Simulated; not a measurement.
# V2O5: structure and electronic properties, part 3 of 4

This session takes V2O5 and sets out to find the equilibrium cell, compute bands, density of states and charges and get the carriers' masses.

DFT PBE+D3(BJ), scalar-relativistic, plane waves, PAW. The steps go on from the part before.

### 4 Electronic structure at the relaxed geometry

input.yaml

```yaml
crystal:
  lattice:
    - [3.5451630505, 0.0, 0.0]
    - [0.0, 11.5952963018, 0.0]
    - [0.0, 0.0, 4.4008705419]
  atoms:
    - { symbol: V, position: [0.0, 0.8521427291, 0.1126953087] }
    - { symbol: V, position: [0.0, 0.1478572709, 0.1126953087] }
    - { symbol: V, position: [0.5, 0.3521427291, 0.8873046913] }
    - { symbol: V, position: [0.5, 0.6478572709, 0.8873046913] }
    - { symbol: O, position: [0.0, 0.8552117809, 0.4725732939] }
    - { symbol: O, position: [0.0, 0.1447882191, 0.4725732939] }
    - { symbol: O, position: [0.5, 0.3552117809, 0.5274267061] }
    - { symbol: O, position: [0.5, 0.6447882191, 0.5274267061] }
    - { symbol: O, position: [0.0, 0.681174484, 0.9961042335] }
    - { symbol: O, position: [0.0, 0.318825516, 0.9961042335] }
    - { symbol: O, position: [0.5, 0.181174484, 0.0038957665] }
    - { symbol: O, position: [0.5, 0.818825516, 0.0038957665] }
    - { symbol: O, position: [0.0, 0.0, 1.0034001978] }
    - { symbol: O, position: [0.5, 0.5, -0.0034001978] }
basis:
  ecutwfc: 420
kpoints:
  mp_grid: { grid: [8, 4, 6] }
  band_path:
    path:
      - [[0.0, 0.0, 0.0], [0.5, 0.0, 0.0], [0.5, 0.5, 0.0], [0.0, 0.5, 0.0], [0.0, 0.0, 0.0], [0.0, 0.0, 0.5], [0.5, 0.0, 0.5], [0.5, 0.5, 0.5], [0.0, 0.5, 0.5], [0.0, 0.0, 0.5]]
      - [[0.5, 0.0, 0.0], [0.5, 0.0, 0.5]]
      - [[0.0, 0.5, 0.0], [0.0, 0.5, 0.5]]
      - [[0.5, 0.5, 0.0], [0.5, 0.5, 0.5]]
    npoints: 10
hamiltonian:
  xc: pbe
  dispersion: d3bj
scf:
  occupations: { method: gaussian, width: 0.02 }
  n_extra_bands: 35
output:
  forces: true
  stress: true
  eigenvalues: true
  populations: true
  dos: { projected: true, de: 0.02, nscf_kmesh: { grid: [12, 6, 9] } }
  bader: false
  write_density: true
  write_potential: true
  elf: true
  volumetric_format: npy
```

Launch:

```bash
> dft run input.yaml --threads 4 --pin off --max-ram 10240MiB --backend cpu --events-out ev --progress --plain --runs-dir out
```

Log:

```text
Warning: RAYON_NUM_THREADS=4 ignored (pool sized by the plan → 4); use --threads N
scf.n_extra_bands = 35 over 56 filled bands (N_el = 112.0): the run solves 91 bands
Engine: dft, aarch64-unknown-linux-gnu
Pseudopotentials: kind: paw
Pseudopotential: V, paw, valence charge 13, recommended cutoff 420 eV (normal), V.paw
Pseudopotential: O, paw, valence charge 6, recommended cutoff 420 eV (normal), O.paw
Functional definition: PBE
  parameter kappa = 0.804
  parameter beta = 0.06672455060314922
  exchange = pbe_x(kappa = kappa, mu = beta*pi^2/3)
  correlation = pbe_c(beta = beta)
Crystal: 14 atoms, lattice volume = 180.908 Å³
Basis set: ecut = 420 eV, 3511 PW (Γ), exchange–correlation on 48×160×60 points (8 copies of the dense FFT grid, shifted against one another)
Bands: 91, of which v1, the nominal top of the filled ones, is band 56 counted from 1 (55 counted from 0)
Symmetry: 8 space group operations
Space group: Pmmn (ITA 59), of the structure as read, at distance tolerance 5.7e-5 Å
k-points: 60 of 192
Non-local potential: V, projectors of the file, l = 0: 3, l = 1: 2, l = 2: 3, l = 3: 1
Non-local potential: O, projectors of the file, l = 0: 2, l = 1: 2, l = 2: 1
PAW form: soft (Blöchl's): semilocal exchange-correlation on the pseudo side does not see the compensation charge
PAW one-centre angular grid: V, 590 points (default); XC on 64 Gauss nodes
PAW one-centre angular grid: O, 110 points (default); XC on 64 Gauss nodes
Initial density: superposition of atomic densities (neutral atoms: chi_scale 0, normalization atom), corrected by the library's trained network
Initial wavefunctions: pseudopotential atomic-orbital guess
Functional: x = pbe(κ = 0.804, μ = 0.2195149727645171), c = pbe(β = 0.06672455060314922)
SCF iter   1: F=—  HF=-17333.596816 eV  |F-HF|=—  |Δ(HF+E_count)|=         —  Δρ=8.02e-3  dr2=1.42e-1  ethr=1.77e-3  ⟨swp⟩=5.2  Hψ=19323  notcnv=0  defer=859
preconditioner: auto → Resta (q_TF=auto, 2.519 Å⁻¹)  ε∞=4.0  [insulator: Δε(μ)=1.914 eV  Ē_g=14.234 eV  σ=0.020 eV  W_gap=1.00  n_scr=48 (ndim 8)  ℏωp=24.7 eV  f_vac=0.164  D(μ)=0.00/eV (n_scr^D=0)  ε∞_Penn≈4.0]
SCF iter   2: F=—  HF=-17333.603401 eV  |F-HF|=—  |Δ(HF+E_count)|=   6.59e-3  Δρ=1.07e-2  dr2=1.92e-1  ethr=1.27e-4  ⟨swp⟩=2.6  Hψ=8274  notcnv=0  defer=1731
SCF iter   3: F=—  HF=-17333.583633 eV  |F-HF|=—  |Δ(HF+E_count)|=   1.98e-2  Δρ=3.17e-3  dr2=1.90e-2  ethr=1.27e-4  ⟨swp⟩=2.0  Hψ=5896  notcnv=0  defer=1731
SCF iter   4: F=—  HF=-17333.582994 eV  |F-HF|=—  |Δ(HF+E_count)|=   6.39e-4  Δρ=1.52e-3  dr2=4.73e-3  ethr=1.70e-5  ⟨swp⟩=2.0  Hψ=5898  notcnv=0  defer=1731
SCF iter   5: F=—  HF=-17333.582501 eV  |F-HF|=—  |Δ(HF+E_count)|=   4.92e-4  Δρ=3.17e-4  dr2=1.73e-4  ethr=4.22e-6  ⟨swp⟩=2.0  Hψ=5797  notcnv=0  defer=1731
SCF iter   6: F=—  HF=-17333.582593 eV  |F-HF|=—  |Δ(HF+E_count)|=   9.11e-5  Δρ=2.37e-4  dr2=1.10e-4  ethr=1.55e-7  ⟨swp⟩=2.0  Hψ=6075  notcnv=0  defer=1731
SCF iter   7: F=—  HF=-17333.582585 eV  |F-HF|=—  |Δ(HF+E_count)|=   7.10e-6  Δρ=5.79e-5  dr2=6.97e-6  ethr=9.80e-8  ⟨swp⟩=2.0  Hψ=5810  notcnv=0  defer=1731
SCF iter   8: F=—  HF=-17333.582911 eV  |F-HF|=—  |Δ(HF+E_count)|=   3.25e-4  Δρ=2.19e-5  dr2=6.74e-7  ethr=6.23e-9  ⟨swp⟩=2.0  Hψ=7921  notcnv=0  defer=1731
SCF iter   9: F=-17333.582911 eV  HF=-17333.582911 eV  |F-HF|=7.34e-8  |Δ(HF+E_count)|=   7.94e-7  Δρ=5.05e-6  dr2=4.28e-8  ethr=8.93e-11  ⟨swp⟩=13.6  Hψ=40748  notcnv=0
SCF 1 converged in 9 iterations: F = -17333.582911 eV  dr2 = 4.28e-8
NSCF: frozen V_eff on 124 k-points
NSCF: frozen V_eff on 140 k-points
SCF converged after 9 iterations
Free energy (F): -17333.582911 eV
Harris-Foulkes:  -17333.582911 eV  (|F-HF|=7.34e-8)
Internal energy: -17333.582911 eV  (E = F + TS)
E sigma→0 (E₀):  -17333.582911 eV
Fermi energy:    5.009873 eV
--- Per-component energies (eV) ---
  E_band       = -1427.400658
  E_kinetic    = 3085.320093
  E_local      = -11253.375275  (includes V_loc(G=0)·N_el)
  E_nonlocal   = 274.813617
  E_hartree    = 4593.013820
  E_xc         = -1254.509307
  E_vxc        = -1595.438577  (∫ρ·V_xc dr)
  E_paw        = -6016.487612  (= ΣΔE_a)
  E_vpaw       = -1124.770455  (= ΣTr[D̂ρ^β])
  E_aug_tail   = 0.024914  (compensation charges beyond the density's cutoff)
  E_ewald      = -6760.128723
  E_disp       = -2.254439  (pairwise vdW)
  E_smearing   = -0.000000  (= −TS)
  E_closure    = 0.000000  (closes the sum)
  Σ components = -17333.582911   (vs F -17333.582911, Δ=0.00e0)
--- Forces (eV/Å), atoms counted from 1 ---
  atom   1  V      0.00000000     0.00183188     0.00021935
  atom   2  V      0.00000000    -0.00183188     0.00021935
  atom   3  V      0.00000000     0.00183188    -0.00021935
  atom   4  V      0.00000000    -0.00183188    -0.00021935
  atom   5  O      0.00000000     0.00136044    -0.00111046
  atom   6  O      0.00000000    -0.00136044    -0.00111046
  atom   7  O      0.00000000     0.00136044     0.00111046
  atom   8  O      0.00000000    -0.00136044     0.00111046
  atom   9  O      0.00000000     0.00128477    -0.00020312
  atom  10  O      0.00000000    -0.00128477    -0.00020312
  atom  11  O      0.00000000     0.00128477     0.00020312
  atom  12  O      0.00000000    -0.00128477     0.00020312
  atom  13  O      0.00000000     0.00000000     0.00131746
  atom  14  O      0.00000000     0.00000000    -0.00131746
  max |Σ_I F_I| component: 4.34e-19 eV/Å
--- Stress (GPa, compression-positive) ---
        0.003390       0.000000       0.000000
        0.000000      -0.001738       0.000000
        0.000000       0.000000       0.017684
  P = ⅓ Tr σ = 0.0064 GPa (0.064 kbar)
--- Band table (eV; the first three rows and the last of 60) ---
  k-point 0: bands = ["-59.8520", "-59.8503", "-59.8408", "-59.8390", "-33.8732", "-33.8709", "-33.8655", "-33.8603", "-33.7848", "-33.7322", "-33.7023", "-33.6737", "-33.6711", "-33.6519", "-33.6382", "-33.6356", "-13.4931", "-13.3663", "-12.4162", "-12.2942", "-12.2090", "-12.1555", "-11.7749", "-11.7680", "-11.6247", "-11.5987", "-0.2873", "-0.2726", "-0.2671", "-0.1312", "0.0243", "0.5135", "1.1880", "1.1951", "1.4283", "1.4423", "1.7115", "1.7476", "1.9468", "2.0292", "2.0633", "2.1299", "2.1890", "2.2006", "2.2746", "2.3678", "2.4405", "2.5994", "2.6214", "3.0515", "3.0937", "3.1211", "3.1842", "3.3806", "3.4422", "3.5134", "5.9345", "6.0967", "7.3579", "7.4273", "7.4529", "7.6232", "7.8378", "8.0721", "8.2740", "8.6768", "8.6954", "8.8296", "8.9162", "9.1440", "9.3286", "9.5433", "9.6957", "9.8493", "10.1589", "10.2412", "11.6434", "12.8780", "13.7236", "16.2727", "16.5301", "18.2089", "18.3720", "18.8827", "19.2316", "19.3487", "19.6382", "19.7687", "19.7778", "20.7051", "20.7296"]
  k-point 1: bands = ["-59.8520", "-59.8503", "-59.8408", "-59.8390", "-33.8740", "-33.8716", "-33.8667", "-33.8615", "-33.7847", "-33.7321", "-33.7023", "-33.6736", "-33.6711", "-33.6519", "-33.6382", "-33.6356", "-13.4669", "-13.3439", "-12.3902", "-12.2824", "-12.2078", "-12.1487", "-11.7709", "-11.7672", "-11.6041", "-11.5946", "-0.3045", "-0.2901", "-0.2800", "-0.1469", "-0.0125", "0.4792", "0.6827", "0.9930", "0.9937", "1.1306", "1.5836", "1.6305", "1.7389", "1.9105", "2.0804", "2.1740", "2.2928", "2.2944", "2.4506", "2.4725", "2.5681", "2.6798", "2.8905", "3.1131", "3.1272", "3.1752", "3.2244", "3.4359", "3.5599", "3.5862", "5.9658", "6.1319", "7.3753", "7.4692", "7.4715", "7.6477", "7.8556", "8.1494", "8.2528", "8.6863", "8.7031", "8.8358", "8.9276", "9.2359", "9.5697", "9.5732", "9.8363", "9.9755", "10.2933", "10.3935", "12.0377", "13.0730", "14.0133", "16.4102", "16.7032", "17.1728", "17.6647", "18.8321", "18.9873", "19.2478", "19.2973", "19.7774", "20.4114", "20.6429", "21.1481"]
  k-point 2: bands = ["-59.8520", "-59.8502", "-59.8408", "-59.8390", "-33.8754", "-33.8731", "-33.8692", "-33.8640", "-33.7844", "-33.7318", "-33.7023", "-33.6735", "-33.6709", "-33.6519", "-33.6382", "-33.6356", "-13.4138", "-13.2989", "-12.3386", "-12.2604", "-12.2051", "-12.1338", "-11.7774", "-11.7512", "-11.5861", "-11.5602", "-0.3380", "-0.3237", "-0.3064", "-0.1803", "-0.1421", "0.1053", "0.3944", "0.5605", "0.5760", "0.7149", "1.2047", "1.4001", "1.4586", "1.8461", "1.9289", "2.1517", "2.3095", "2.4017", "2.5894", "2.6227", "2.7720", "2.8663", "3.1357", "3.1425", "3.2066", "3.3133", "3.3325", "3.6334", "3.6894", "3.8484", "6.0332", "6.1982", "7.4180", "7.4935", "7.5331", "7.7133", "7.8570", "8.1980", "8.2675", "8.7072", "8.7209", "8.8485", "8.9513", "9.2934", "9.5531", "9.9438", "10.1484", "10.2675", "10.7866", "10.8442", "12.9526", "13.6388", "14.8472", "15.8038", "16.1790", "16.9333", "17.1469", "17.6353", "18.4959", "19.0909", "19.4395", "19.7313", "20.0990", "21.3568", "21.4407"]
  k-point 59: bands = ["-59.8442", "-59.8442", "-59.8424", "-59.8424", "-33.8677", "-33.8677", "-33.8649", "-33.8649", "-33.7741", "-33.7741", "-33.7488", "-33.7488", "-33.6837", "-33.6837", "-33.6595", "-33.6595", "-12.4399", "-12.4399", "-12.3136", "-12.3136", "-12.0605", "-12.0605", "-11.6288", "-11.6288", "-11.5903", "-11.5903", "-0.5108", "-0.5108", "-0.3333", "-0.3333", "-0.0208", "-0.0208", "0.4803", "0.4803", "0.5229", "0.5229", "0.5337", "0.5337", "1.0650", "1.0650", "1.2956", "1.2956", "1.4579", "1.4579", "1.9838", "1.9838", "2.4129", "2.4129", "3.3360", "3.3360", "3.6690", "3.6690", "4.0494", "4.0494", "4.0675", "4.0675", "6.5263", "6.5263", "7.1832", "7.1832", "7.7976", "7.7976", "7.9026", "7.9026", "8.1281", "8.1281", "8.2952", "8.2952", "9.2820", "9.2820", "10.2408", "10.2408", "10.4892", "10.4892", "10.6162", "10.6162", "14.8819", "14.8819", "16.8829", "16.8829", "17.4624", "17.4624", "17.9940", "17.9940", "18.0747", "18.0747", "18.5225", "18.5225", "19.4388", "19.4388", "19.6599"]
--- Löwdin populations: 14 sites ---
  site symbol       q [e]
     0      V     11.5995
     1      V     11.5995
     2      V     11.5995
     3      V     11.5995
     4      O      6.3638
     5      O      6.3638
     6      O      6.3638
     7      O      6.3638
     8      O      6.6663
     9      O      6.6663
    10      O      6.6663
    11      O      6.6663
    12      O      6.5505
    13      O      6.5505
  spilling = 0.003399 (of n_electrons = 112.000000)
```

Run time: 80 s. Hardware: 4 threads of Arm Neoverse V1, shared host; peak memory 1.6 GiB.

Site by site:

```csv
atom,Löwdin electrons
V1,11.60
V2,11.60
V3,11.60
V4,11.60
O5,6.36
O6,6.36
O7,6.36
O8,6.36
O9,6.67
O10,6.67
O11,6.67
O12,6.67
O13,6.55
O14,6.55
```

The Löwdin counts miss 0.38 of the 112 electrons, which the atomic orbitals do not span, so they are no charges.

From bands.tsv, the levels nearest the gap at the path's corners, in eV from the valence-band top:

```
point  band 53  band 54  band 55  band 56  band 57  band 58  band 59  band 60
    Γ    -0.91    -0.71    -0.65    -0.58     1.85     2.01     3.27     3.34
    X    -0.68    -0.68    -0.56    -0.56     2.35     2.35     3.05     3.05
    S    -0.65    -0.65    -0.49    -0.49     2.42     2.42     3.02     3.02
    Y    -0.74    -0.74    -0.63    -0.63     1.92     1.92     3.32     3.32
    Γ    -0.91    -0.71    -0.65    -0.58     1.85     2.01     3.27     3.34
    Z    -0.67    -0.35    -0.26    -0.13     1.98     2.14     3.36     3.41
    U    -0.15    -0.15    -0.01    -0.01     2.38     2.38     3.14     3.14
    R    -0.04    -0.04    -0.02    -0.02     2.44     2.44     3.09     3.09
    T    -0.51    -0.51    -0.20    -0.20     2.06     2.06     3.38     3.38
    Z    -0.67    -0.35    -0.26    -0.13     1.98     2.14     3.36     3.41
    X    -0.68    -0.68    -0.56    -0.56     2.35     2.35     3.05     3.05
    U    -0.15    -0.15    -0.01    -0.01     2.38     2.38     3.14     3.14
    Y    -0.74    -0.74    -0.63    -0.63     1.92     1.92     3.32     3.32
    T    -0.51    -0.51    -0.20    -0.20     2.06     2.06     3.38     3.38
    S    -0.65    -0.65    -0.49    -0.49     2.42     2.42     3.02     3.02
    R    -0.04    -0.04    -0.02    -0.02     2.44     2.44     3.09     3.09
```

Highest filled and lowest empty level along the path:

```
distance (1/Å)  highest filled (eV)  lowest empty (eV)
          0.00                -0.58               1.85
          0.35                -0.43               2.06
          0.71                -0.45               2.25
          0.94                -0.56               2.35
          1.05                -0.51               2.39
          1.16                -0.49               2.42
          1.51                -0.39               2.33
          1.87                -0.57               2.00
          2.10                -0.62               1.90
          2.21                -0.59               1.86
          2.31                -0.58               1.85
          2.60                -0.47               1.89
          2.89                -0.17               1.96
          3.21                -0.13               2.02
          3.56                -0.08               2.22
          3.91                -0.01               2.38
          4.02                -0.01               2.40
          4.13                -0.02               2.43
          4.36                -0.02               2.41
          4.72                -0.17               2.20
          5.07                -0.20               2.06
          5.18                -0.16               2.01
          5.29                -0.14               1.98
          5.41                -0.55               2.35
          5.70                -0.29               2.36
          5.98                -0.02               2.38
          6.20                -0.59               1.94
          6.48                -0.35               2.01
          6.77                -0.20               2.06
          6.98                -0.42               2.42
          7.27                -0.14               2.43
```

Counts of states by energy window (eV from the valence-band top), total and by projection:

| from | to | total | V 3d | O 2p |
| --- | --- | --- | --- | --- |
| -4 | -3 | 10.83 | 3.00 | 7.53 |
| -3 | -2 | 12.98 | 3.28 | 9.25 |
| -2 | -1 | 13.70 | 2.09 | 11.18 |
| -1 | 0 | 12.66 | 0.58 | 11.84 |
| 0 | 1 | 0.03 | 0.00 | 0.03 |
| 1 | 2 | 0.40 | 0.36 | 0.04 |
| 2 | 3 | 3.71 | 3.09 | 0.55 |
| 3 | 4 | 13.23 | 9.12 | 3.46 |
| 4 | 5 | 8.83 | 5.56 | 2.88 |
| 5 | 6 | 6.86 | 4.06 | 2.24 |
| 6 | 7 | 6.95 | 3.91 | 2.59 |

Below -4 eV lie 62 or so more states.

Density in a lattice plane of the grid's cell (edges 11.60 and 4.40 Å, at 0.000 of the third edge), which holds V and O.

Ten even steps from '0' (0.00 e/Å³) to '9' (13.04 e/Å³):
```
100000011000000011000000
000000000000000000000000
000000000000000000000000
000440000000000000004400
000220000000000000002200
000220000000000000002200
211991011000000011019911
520330045100000154003302
```
Columns run along the first of these edges and rows up along the second, over one cell in 24 and 8 even steps from the bottom left corner. Atoms in the plane (fractional): V at (0.85, 0.11), V at (0.15, 0.11), O at (0.86, 0.47), O at (0.14, 0.47), O at (0.68, 1.00), O at (0.32, 1.00), O at (0.00, 0.00).

ELF in the same plane.

Values, 6 rows by 12 columns:
```
0.84 0.17 0.03 0.45 0.79 0.17 0.01 0.17 0.79 0.45 0.03 0.17
0.04 0.32 0.74 0.02 0.06 0.01 0.00 0.01 0.06 0.02 0.74 0.32
0.01 0.80 0.64 0.27 0.00 0.00 0.00 0.00 0.00 0.27 0.64 0.80
0.05 0.52 0.61 0.13 0.05 0.01 0.00 0.01 0.05 0.13 0.61 0.52
0.79 0.29 0.76 0.26 0.82 0.16 0.00 0.16 0.82 0.26 0.76 0.29
0.22 0.22 0.75 0.68 0.39 0.36 0.01 0.36 0.39 0.68 0.75 0.22
```
Columns run along the first of these edges and rows up along the second, over one cell in 12 and 6 even steps from the bottom left corner. Atoms in the plane (fractional): V at (0.85, 0.11), V at (0.15, 0.11), O at (0.86, 0.47), O at (0.14, 0.47), O at (0.68, 1.00), O at (0.32, 1.00), O at (0.00, 0.00).

Both are smooth fields of the valence electrons: close to the nuclei they are not physical.

The highest ELF values outside the cores: 0.88 beside O, off the lines to its neighbours, 0.6 Å from O; 0.85 in the shell around O, 0.6 Å from O; 0.83 on the O–V line, 0.7 Å from O.

### 5 Band edges anywhere in the zone

Changes to input.yaml since step 4:

```diff
@@ -24,9 +24,3 @@
   mp_grid: { grid: [8, 4, 6] }
-  band_path:
-    path:
-      - [[0.0, 0.0, 0.0], [0.5, 0.0, 0.0], [0.5, 0.5, 0.0], [0.0, 0.5, 0.0], [0.0, 0.0, 0.0], [0.0, 0.0, 0.5], [0.5, 0.0, 0.5], [0.5, 0.5, 0.5], [0.0, 0.5, 0.5], [0.0, 0.0, 0.5]]
-      - [[0.5, 0.0, 0.0], [0.5, 0.0, 0.5]]
-      - [[0.0, 0.5, 0.0], [0.0, 0.5, 0.5]]
-      - [[0.5, 0.5, 0.0], [0.5, 0.5, 0.5]]
-    npoints: 10
+  band_path: { path: [VBM, CBM], npoints: 2 }
 hamiltonian:
@@ -36,13 +30,11 @@
   occupations: { method: gaussian, width: 0.02 }
-  n_extra_bands: 35
 output:
-  forces: true
-  stress: true
+  forces: false
+  stress: false
   eigenvalues: true
-  populations: true
-  dos: { projected: true, de: 0.02, nscf_kmesh: { grid: [12, 6, 9] } }
-  bader: false
-  write_density: true
-  write_potential: true
-  elf: true
-  volumetric_format: npy
+checkpoint:
+  read: start.run
+  write: ck
+  compress: false
+  write_wavefunctions: false
+  write_every: 100000
```

Launch:

```bash
> dft run input.yaml --threads 4 --pin off --max-ram 10240MiB --backend cpu --events-out ev --progress --plain --runs-dir out
```

Log, cut to the lines that bear on the results:

```text
Warning: checkpoint.read: basis.xc_grid differs: saved 2, current 1 (points along each axis for each point of the dense box; where the key is left out runs that use forces, runs that use the stress, dielectric runs by a finite field, finite-displacement phonons, runs of [...]
Warning: RAYON_NUM_THREADS=4 ignored (pool sized by the plan → 4); use --threads N
[...]
[... 4 set-up lines as earlier in the session ...]
[...]
NSCF: frozen V_eff on 64 k-points
NSCF: frozen V_eff on 64 k-points
NSCF: frozen V_eff on 64 k-points
NSCF: frozen V_eff on 64 k-points
NSCF: frozen V_eff on 27 k-points
NSCF: frozen V_eff on 10 k-points
NSCF: frozen V_eff on 18 k-points
NSCF: frozen V_eff on 10 k-points
NSCF: frozen V_eff on 11 k-points
NSCF: frozen V_eff on 11 k-points
NSCF: frozen V_eff on 11 k-points
NSCF: frozen V_eff on 3 k-points
NSCF: frozen V_eff on 3 k-points
SCF converged after 3 iterations
Free energy (F): -17333.582869 eV
[...]
E sigma→0 (E₀):  -17333.582869 eV
Fermi energy:    5.009886 eV
[...]
--- Band table (eV; the first three rows and the last of 60) ---
[...]
```

Wall time 41 s (4 threads of Arm Neoverse V1, shared host); peak memory 0.9 GiB.

start.run is the saved state of the run that this one goes on from.

(Continued in part 4 of 4.)
